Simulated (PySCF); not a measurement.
# CO (SMILES [C-]#[O+]) at QCISD(T)/STO-3G

Aim: the energy change on altering one bond length of CO at QCISD(T)/STO-3G, from 2 runs. 

The calculation is run with PySCF 2.14.0.

33 further runs of the same task are left out: 15 that didn't finish, 18 set aside as unsound or not needed.

**What is known from experiment.**

The most precise values are for electronically excited states of the gas, and each belongs to one isotopologue and one vibrational level. Term energies are counted from the lowest rovibrational level of $X\,^1\Sigma^+$.

For $^{13}\mathrm{C}^{17}\mathrm{O}$, Fourier-transform emission and vacuum-ultraviolet absorption spectra place the $v=0$ levels of $A\,^1\Pi$, $B\,^1\Sigma^+$ and $C\,^1\Sigma^+$ at $64757.7221 \pm 0.0010$, $86917.1236 \pm 0.0014$ and $91918.9416 \pm 0.0017\ \mathrm{cm^{-1}}$, the errors being one standard deviation of the fit only [3]. The absolute accuracy of the $B$ and $C$ energies is no better than $0.04\ \mathrm{cm^{-1}}$. The energy of $A\,^1\Pi$ between potential minima lies roughly $300\ \mathrm{cm^{-1}}$ above its $v=0$ term value, because the zero-point energy falls on excitation.

For $^{12}\mathrm{C}^{16}\mathrm{O}$, absorption and laser data give $A\,^1\Pi$ levels at $67675.9408 \pm 0.0006$ ($v=2$), $69088.368 \pm 0.018$ ($v=3$) and $70465.956 \pm 0.007\ \mathrm{cm^{-1}}$ ($v=4$) [6]. The successive spacings, $1412.43$ and $1377.59\ \mathrm{cm^{-1}}$, test an anharmonic potential curve rather than a harmonic frequency.

All these $A\,^1\Pi$ energies are deperturbed: the mixing with neighbouring states has been removed in a fit. They therefore compare with a calculation of the uncoupled state, not directly with observed lines. The mixing matters, since $I\,^1\Sigma^-$ ($v=3$) lies at $67696.79 \pm 0.03\ \mathrm{cm^{-1}}$ [6], only $21\ \mathrm{cm^{-1}}$ above $A\,^1\Pi$ ($v=2$).

The rotational constants of $^{13}\mathrm{C}^{17}\mathrm{O}$ include $1.493035 \pm 0.000018$ and $1.472586 \pm 0.000016\ \mathrm{cm^{-1}}$ for deperturbed $A\,^1\Pi$ with $v=0$ and $1$, and $1.8132349 \pm 0.0000093$ and $1.8095821 \pm 0.0000082\ \mathrm{cm^{-1}}$ for the $v=0$ levels of $B\,^1\Sigma^+$ and $C\,^1\Sigma^+$ [3]. They are to be compared with calculated $B_v$, using the masses of this isotopologue, and not with $B_e$.

For $d\,^3\Delta$ ($v=4$) in $^{12}\mathrm{C}^{16}\mathrm{O}$, absorption by gas at 900 K gives a spin-orbit constant of $-16.52 \pm 0.01\ \mathrm{cm^{-1}}$ and a spin-spin constant of $1.15 \pm 0.03\ \mathrm{cm^{-1}}$, from a fit that held the $A\,^1\Pi$ term energies and rotational constants at earlier values [1]. Both are effective parameters of that fit.

Higher up, laser photodissociation of $^{13}\mathrm{C}^{16}\mathrm{O}$ in a supersonic beam gives a band head at $107201.3 \pm 1.5\ \mathrm{cm^{-1}}$ for the $(5p\sigma)\,^1\Sigma^+$ state and an $R(0)$ line at $107291.4 \pm 1.5\ \mathrm{cm^{-1}}$ for $(5p\pi)\,^1\Pi$, both with $v'=0$ [5]. Neither is a vertical excitation energy.

The thermochemical values come from reference works and serve as general checks. At 298 K they are a formation enthalpy of $-110.54\ \mathrm{kJ/mol}$ [2], a combustion enthalpy of $-283.0\ \mathrm{kJ}$ per mole of CO [8] and a dissociation enthalpy of $256.9\ \mathrm{kcal/mol}$ [4], which is not a well depth. The standard entropy is $197.6\ \mathrm{J/(mol\,K)}$ [7].

The stretching band at $2090\ \mathrm{cm^{-1}}$ belongs to $\mathrm{C}^{18}\mathrm{O}$ formed in an electron-irradiated $^{13}\mathrm{C}^{18}\mathrm{O}{:}\mathrm{CS_2}$ ice at 7 K [9]. It is an anharmonic fundamental of a molecule in a solid, and so only an approximate guide to the free one.

Sources

[1] "VUV-synchrotron absorption studies of N$_2$ and CO at 900 K" (2015, arXiv:1501.03195)
[2] a printed reference work, on heat capacity and heats of formation for combustion
[3] "Fourier-transform spectroscopy of $^{13}$C$^{17}$O and deperturbation analysis of the A$^1\Pi$ ($\nu$ = 0 - 3) levels" (2022, arXiv:2204.11466)
[4] a printed reference work, on bond dissociation energies of gaseous molecules
[5] "Strong and selective isotope effect in the vacuum ultraviolet photodissociation branching ratios of carbon monoxide" (2019, doi:10.1038/s41467-019-11086-z)
[6] "Spectroscopy and perturbation analysis of the CO A$^1\Pi-$X$^1\Sigma^+$ (2,0), (3,0) and (4,0) bands" (2015, arXiv:1510.02509)
[7] a printed reference work, on thermochemical and physical properties of inorganic compounds
[8] a printed reference work, on standard thermochemical data of inorganic and organic substances
[9] "Ice origins of OCS and chemistry of CS2-bearing ice mantles" (2024, arXiv:2410.07736)

The runs below aren't set against these values.

## (1) The structure to begin with

CO has 2 atoms, charge 0, and is taken as a singlet. SMILES: `[C-]#[O+]`. The shape is that of a PBE0-D4/def2-TZVP optimisation.

Bond lengths: C1–O2 1.123 Å.

## (2) A single-point energy at QCISD(T)/STO-3G

The input, input.py:

```python
from pyscf import gto, cc

system = gto.Mole()
system.atom = '''
C        0.479900      -0.155100       0.247200
O       -0.479900       0.155100      -0.247200
'''
system.basis = 'sto-3g'
system.verbose = 3
system.spin = 0
system.max_memory = 1860
system.build()

calc0 = system.RHF()
calc0.conv_tol = 1e-10
calc0.kernel()
if not calc0.converged:
    calc0 = calc0.newton().run(calc0.mo_coeff, calc0.mo_occ)

mycc = cc.QCISD(calc0, frozen=2)
mycc.kernel()
e_t = mycc.qcisd_t()
e_final = mycc.e_tot + e_t
print('E(%s) = %.9f' % ('QCISD(T)', e_final))
```

The run is started by

```console
$ OMP_NUM_THREADS=1 python input.py
```

Log:

```text
converged SCF energy = -111.224005015197
E(QCISD) = -111.3569046031223  E_corr = -0.1328995879251607
QCISD(T) correction = -0.00452607401709557
E(QCISD(T)) = -111.361430677
```

Wall time 0.76 s (1 thread of Arm Neoverse V1, shared host); peak memory 0.12 GiB.

## (3) The distorted shape at the same level

The input, geometry.xyz:

```xyz
2
CO
C      1.631637    -0.527333     0.840468
O     -0.479900     0.155100    -0.247200
```

The input, run.py:

```python
from pyscf import gto, scf, cc

mol = gto.M(
    atom='geometry.xyz',
    verbose=4,
    basis='sto-3g',
    max_memory=1860,
)

mf = scf.RHF(mol)
mf.conv_tol = 1e-10
mf.kernel()
if not mf.converged:
    mf = mf.newton().run(mf.mo_coeff, mf.mo_occ)

mycc = cc.QCISD(mf, frozen=2)
mycc.kernel()
e_t = mycc.qcisd_t()
e_tot = mycc.e_tot + e_t
print('E(%s) = %.9f' % ('QCISD(T)', e_tot))
```

The run is started by

```console
$ OMP_NUM_THREADS=1 python run.py
```

Log:

```text
PySCF version 2.14.0

[INPUT] num. atoms = 2
[INPUT] num. electrons = 14
[INPUT] charge = 0
[INPUT] spin (= nelec alpha-beta = 2S) = 0
[INPUT] symmetry False subgroup None
[INPUT] Mole.unit = angstrom
[INPUT] Symbol           X                Y                Z      unit          X                Y                Z       unit  Magmom
[INPUT]  1 C      1.631637000000  -0.527333000000   0.840468000000 AA    3.083347064707  -0.996514946445   1.588254336461 Bohr   0.0
[INPUT]  2 O     -0.479900000000   0.155100000000  -0.247200000000 AA   -0.906879567179   0.293096521920  -0.467140297992 Bohr   0.0

nuclear repulsion = 10.2781950558084
number of shells = 6
number of NR pGTOs = 30
number of NR cGTOs = 10
basis = sto-3g
ecp = {}

******** <class 'pyscf.scf.hf.RHF'> ********
method = RHF
initial guess = minao
damping factor = 0
level_shift factor = 0
DIIS = <class 'pyscf.scf.diis.CDIIS'>
diis_start_cycle = 1
diis_space = 8
diis_damp = 0
SCF conv_tol = 1e-10
SCF conv_tol_grad = None
SCF max_cycles = 50
direct_scf = True
direct_scf_tol = 1e-13
Set gradient conv threshold to 1e-05
Initial guess from minao.
init E= -109.962795918752
  HOMO = -0.29477509647778  LUMO = 0.0601819255451978  gap/eV = 9.65887
cycle= 1 E= -109.284444319052  delta_E= 0.678  |g|= 0.627  |ddm|= 1.68
  HOMO = -0.146533671774001  LUMO = 0.648399159476121  gap/eV = 21.63122
cycle= 2 E= -102.988615853958  delta_E=  6.3  |g|= 0.792  |ddm|= 4.85
  HOMO = -0.362052749303497  LUMO = 0.302018744963055  gap/eV = 18.07031
cycle= 3 E= -109.185524083931  delta_E= -6.2  |g|= 0.451  |ddm|= 4.88
  HOMO = -0.252607123093398  LUMO = 0.149818554169222  gap/eV = 10.95056
cycle= 4 E= -109.27249290813  delta_E= -0.087  |g|= 0.613  |ddm|= 0.239
  HOMO = -0.223008067677403  LUMO = 0.129050181742954  gap/eV = 9.57999
cycle= 5 E= -109.304144696192  delta_E= -0.0317  |g|= 0.66  |ddm|= 0.0753
  HOMO = -0.174542387801399  LUMO = 0.0940537798061558  gap/eV = 7.30887
cycle= 6 E= -109.369480870624  delta_E= -0.0653  |g|= 0.74  |ddm|= 0.138
  HOMO = -0.362085722476337  LUMO = 0.238495447712377  gap/eV = 16.34265
cycle= 7 E= -109.221904900759  delta_E= 0.148  |g|= 0.526  |ddm|= 0.34
  HOMO = -0.16392404595541  LUMO = 0.0955927280508984  gap/eV = 7.06181
cycle= 8 E= -109.516133053472  delta_E= -0.294  |g|= 0.877  |ddm|= 0.594
  HOMO = -0.0605476830599527  LUMO = 0.0443475640970522  gap/eV = 2.85435
cycle= 9 E= -108.548543153262  delta_E= 0.968  |g|= 1.09  |ddm|= 3.96
  HOMO = -0.0670762646583091  LUMO = 0.0150779696550525  gap/eV = 2.23553
cycle= 10 E= -110.247934812016  delta_E= -1.7  |g|= 0.733  |ddm|= 3.21
  HOMO = -0.0897245962011547  LUMO = 0.0382262341545699  gap/eV = 3.48172
cycle= 11 E= -110.439908284843  delta_E= -0.192  |g|= 0.196  |ddm|= 0.599
  HOMO = -0.186038693271557  LUMO = 0.126525537926218  gap/eV = 8.50531
cycle= 12 E= -110.452388408688  delta_E= -0.0125  |g|= 0.0178  |ddm|= 0.215
  HOMO = -0.139471525594638  LUMO = 0.0872054336186491  gap/eV = 6.16819
cycle= 13 E= -110.447647602558  delta_E= 0.00474  |g|= 0.13  |ddm|= 0.0988
  HOMO = -0.138899707818848  LUMO = 0.0866626005220354  gap/eV = 6.13786
cycle= 14 E= -110.447824780682  delta_E= -0.000177  |g|= 0.128  |ddm|= 0.00255
  HOMO = -0.141444143758825  LUMO = 0.0867875463070487  gap/eV = 6.21050
cycle= 15 E= -110.452209242218  delta_E= -0.00438  |g|= 0.0361  |ddm|= 0.138
  HOMO = -0.140576551000805  LUMO = 0.0864664794210694  gap/eV = 6.17816
cycle= 16 E= -110.452562662251  delta_E= -0.000353  |g|= 0.0115  |ddm|= 0.0212
  HOMO = -0.140399009699118  LUMO = 0.0865192274960771  gap/eV = 6.17476
cycle= 17 E= -110.45260212827  delta_E= -3.95e-05  |g|= 0.000695  |ddm|= 0.0104
  HOMO = -0.140411005600935  LUMO = 0.0865195955792713  gap/eV = 6.17510
cycle= 18 E= -110.452602272487  delta_E= -1.44e-07  |g|= 4.23e-05  |ddm|= 0.000629
  HOMO = -0.140409584351544  LUMO = 0.086519095394954  gap/eV = 6.17504
cycle= 19 E= -110.452602273022  delta_E= -5.35e-10  |g|= 3.68e-07  |ddm|= 3.57e-05
  HOMO = -0.140409585413647  LUMO = 0.08651909352187  gap/eV = 6.17504
cycle= 20 E= -110.452602273022  delta_E= -2.84e-14  |g|= 2.98e-07  |ddm|= 2.19e-07
  HOMO = -0.140409533736832  LUMO = 0.0865190931360326  gap/eV = 6.17504
Extra cycle  E= -110.452602273021  delta_E= 7.39e-13  |g|= 1.73e-06  |ddm|= 1.83e-06
converged SCF energy = -110.452602273021

******** <class 'pyscf.cc.qcisd.QCISD'> ********
QCISD nocc = 5, nmo = 8
frozen orbitals 2
max_cycle = 50
direct = 0
conv_tol = 1e-07
conv_tol_normt = 1e-05
diis_space = 6
diis_start_cycle = 0
diis_start_energy_diff = 1e+09
Init t2, MP2 energy = -111.364485851337  E_corr(MP2) -0.911883578315836
Init E_corr(QCISD) = -0.911883578321994
cycle = 1  E_corr(QCISD) = 1.01964286480235  dE = 1.93152644  norm(t1,t2) = 2.16236
cycle = 2  E_corr(QCISD) = -2.14392296584724  dE = -3.16356583  norm(t1,t2) = 7.23362
cycle = 3  E_corr(QCISD) = -0.394223087531462  dE = 1.74969988  norm(t1,t2) = 13.9673
cycle = 4  E_corr(QCISD) = -0.3997487362443  dE = -0.00552564871  norm(t1,t2) = 17.4258
cycle = 5  E_corr(QCISD) = -0.0138595560005304  dE = 0.38588918  norm(t1,t2) = 5.6869
cycle = 6  E_corr(QCISD) = -0.201501083487658  dE = -0.187641527  norm(t1,t2) = 5.49657
cycle = 7  E_corr(QCISD) = -0.319296054109963  dE = -0.117794971  norm(t1,t2) = 3.95605
cycle = 8  E_corr(QCISD) = -0.57520971422936  dE = -0.25591366  norm(t1,t2) = 2.75841
cycle = 9  E_corr(QCISD) = -0.666881003429051  dE = -0.0916712892  norm(t1,t2) = 1.36411
cycle = 10  E_corr(QCISD) = -0.762400533827024  dE = -0.0955195304  norm(t1,t2) = 0.486812
cycle = 11  E_corr(QCISD) = -0.611098844625457  dE = 0.151301689  norm(t1,t2) = 0.96855
cycle = 12  E_corr(QCISD) = -0.55562257255526  dE = 0.0554762721  norm(t1,t2) = 0.575299
cycle = 13  E_corr(QCISD) = -0.587821599825485  dE = -0.0321990273  norm(t1,t2) = 0.505948
cycle = 14  E_corr(QCISD) = -0.537909047496044  dE = 0.0499125523  norm(t1,t2) = 0.417733
cycle = 15  E_corr(QCISD) = -0.54994451354806  dE = -0.0120354661  norm(t1,t2) = 0.375405
cycle = 16  E_corr(QCISD) = -0.608810248075139  dE = -0.0588657345  norm(t1,t2) = 0.333378
cycle = 17  E_corr(QCISD) = -0.63307352704482  dE = -0.024263279  norm(t1,t2) = 0.0526244
cycle = 18  E_corr(QCISD) = -0.620131460577143  dE = 0.0129420665  norm(t1,t2) = 0.104018
cycle = 19  E_corr(QCISD) = -0.609669483250701  dE = 0.0104619773  norm(t1,t2) = 0.0432555
cycle = 20  E_corr(QCISD) = -0.610353324824354  dE = -0.000683841574  norm(t1,t2) = 0.00883429
cycle = 21  E_corr(QCISD) = -0.610926918269524  dE = -0.000573593445  norm(t1,t2) = 0.00296632
cycle = 22  E_corr(QCISD) = -0.61078068046785  dE = 0.000146237802  norm(t1,t2) = 0.00095859
cycle = 23  E_corr(QCISD) = -0.610912007526031  dE = -0.000131327058  norm(t1,t2) = 0.000742632
cycle = 24  E_corr(QCISD) = -0.610954405632541  dE = -4.23981065e-05  norm(t1,t2) = 0.000314921
cycle = 25  E_corr(QCISD) = -0.61088630986281  dE = 6.80957697e-05  norm(t1,t2) = 0.000510372
cycle = 26  E_corr(QCISD) = -0.610901868771991  dE = -1.55589092e-05  norm(t1,t2) = 0.00012922
cycle = 27  E_corr(QCISD) = -0.61089791316756  dE = 3.95560443e-06  norm(t1,t2) = 9.5933e-05
cycle = 28  E_corr(QCISD) = -0.610894716090533  dE = 3.19707703e-06  norm(t1,t2) = 4.18769e-05
cycle = 29  E_corr(QCISD) = -0.610889414846959  dE = 5.30124357e-06  norm(t1,t2) = 2.40501e-05
cycle = 30  E_corr(QCISD) = -0.610891442205656  dE = -2.0273587e-06  norm(t1,t2) = 7.40005e-06
cycle = 31  E_corr(QCISD) = -0.610890912680896  dE = 5.2952476e-07  norm(t1,t2) = 5.31098e-06
cycle = 32  E_corr(QCISD) = -0.610890303260334  dE = 6.09420562e-07  norm(t1,t2) = 3.9432e-06
cycle = 33  E_corr(QCISD) = -0.61089022336828  dE = 7.98920541e-08  norm(t1,t2) = 9.58317e-07
QCISD converged
E(QCISD) = -111.0634924963895  E_corr = -0.6108902233682802
QCISD(T) correction = 0.0503204109547675
E(QCISD(T)) = -111.013172085
```

It took 1.1 s on 1 thread of Arm Neoverse V1, shared host; peak memory 0.1 GiB.

## (4) Summary of results

Level: QCISD(T)/STO-3G, 2 core orbitals frozen.

```
                                                         quantity          value
                                        first shape: total energy  -111.36143 Eh
                first shape: dipole moment (Hartree–Fock density)         0.18 D
                 first shape: HOMO energy (Hartree–Fock orbitals)      -12.16 eV
                 first shape: LUMO energy (Hartree–Fock orbitals)        8.59 eV
               first shape: HOMO–LUMO gap (Hartree–Fock orbitals)       20.74 eV
         first shape: correlation energy (2 core orbitals frozen)     -137.4 mEh
                                      first shape: (T) correction      -4.53 mEh
                                       first shape: T1 diagnostic          0.021
                                    distorted shape: total energy  -111.01317 Eh
            distorted shape: dipole moment (Hartree–Fock density)         2.04 D
             distorted shape: HOMO energy (Hartree–Fock orbitals)       -3.82 eV
             distorted shape: LUMO energy (Hartree–Fock orbitals)        2.35 eV
           distorted shape: HOMO–LUMO gap (Hartree–Fock orbitals)        6.18 eV
     distorted shape: correlation energy (2 core orbitals frozen)     -560.6 mEh
                                  distorted shape: (T) correction      50.32 mEh
                                   distorted shape: T1 diagnostic          0.060
energy change with the C1–O2 bond stretched from 1.123 to 2.471 Å       9.477 eV
```

In words: One bond (distorted shape) is far stretched, which a spin-restricted single reference describes badly; perturbation theory on it can break down and give far too much correlation. With the C1–O2 bond stretched from 1.123 to 2.471 Å the energy rises by 9.48 eV (914 kJ/mol). The first shape isn't relaxed at this level, so the change isn't measured from a minimum. A restricted reference can't describe the breaking bond well at this length. The minimal basis adds a large error of its own. The T1 diagnostic (first shape) of 0.021 is above the customary mark for such species, so a single reference may not serve. The triples (first shape) make up 3.3 % of the correlation energy. The T1 diagnostic (distorted shape) of 0.060 is above the customary mark for such species, so a single reference may not serve. 
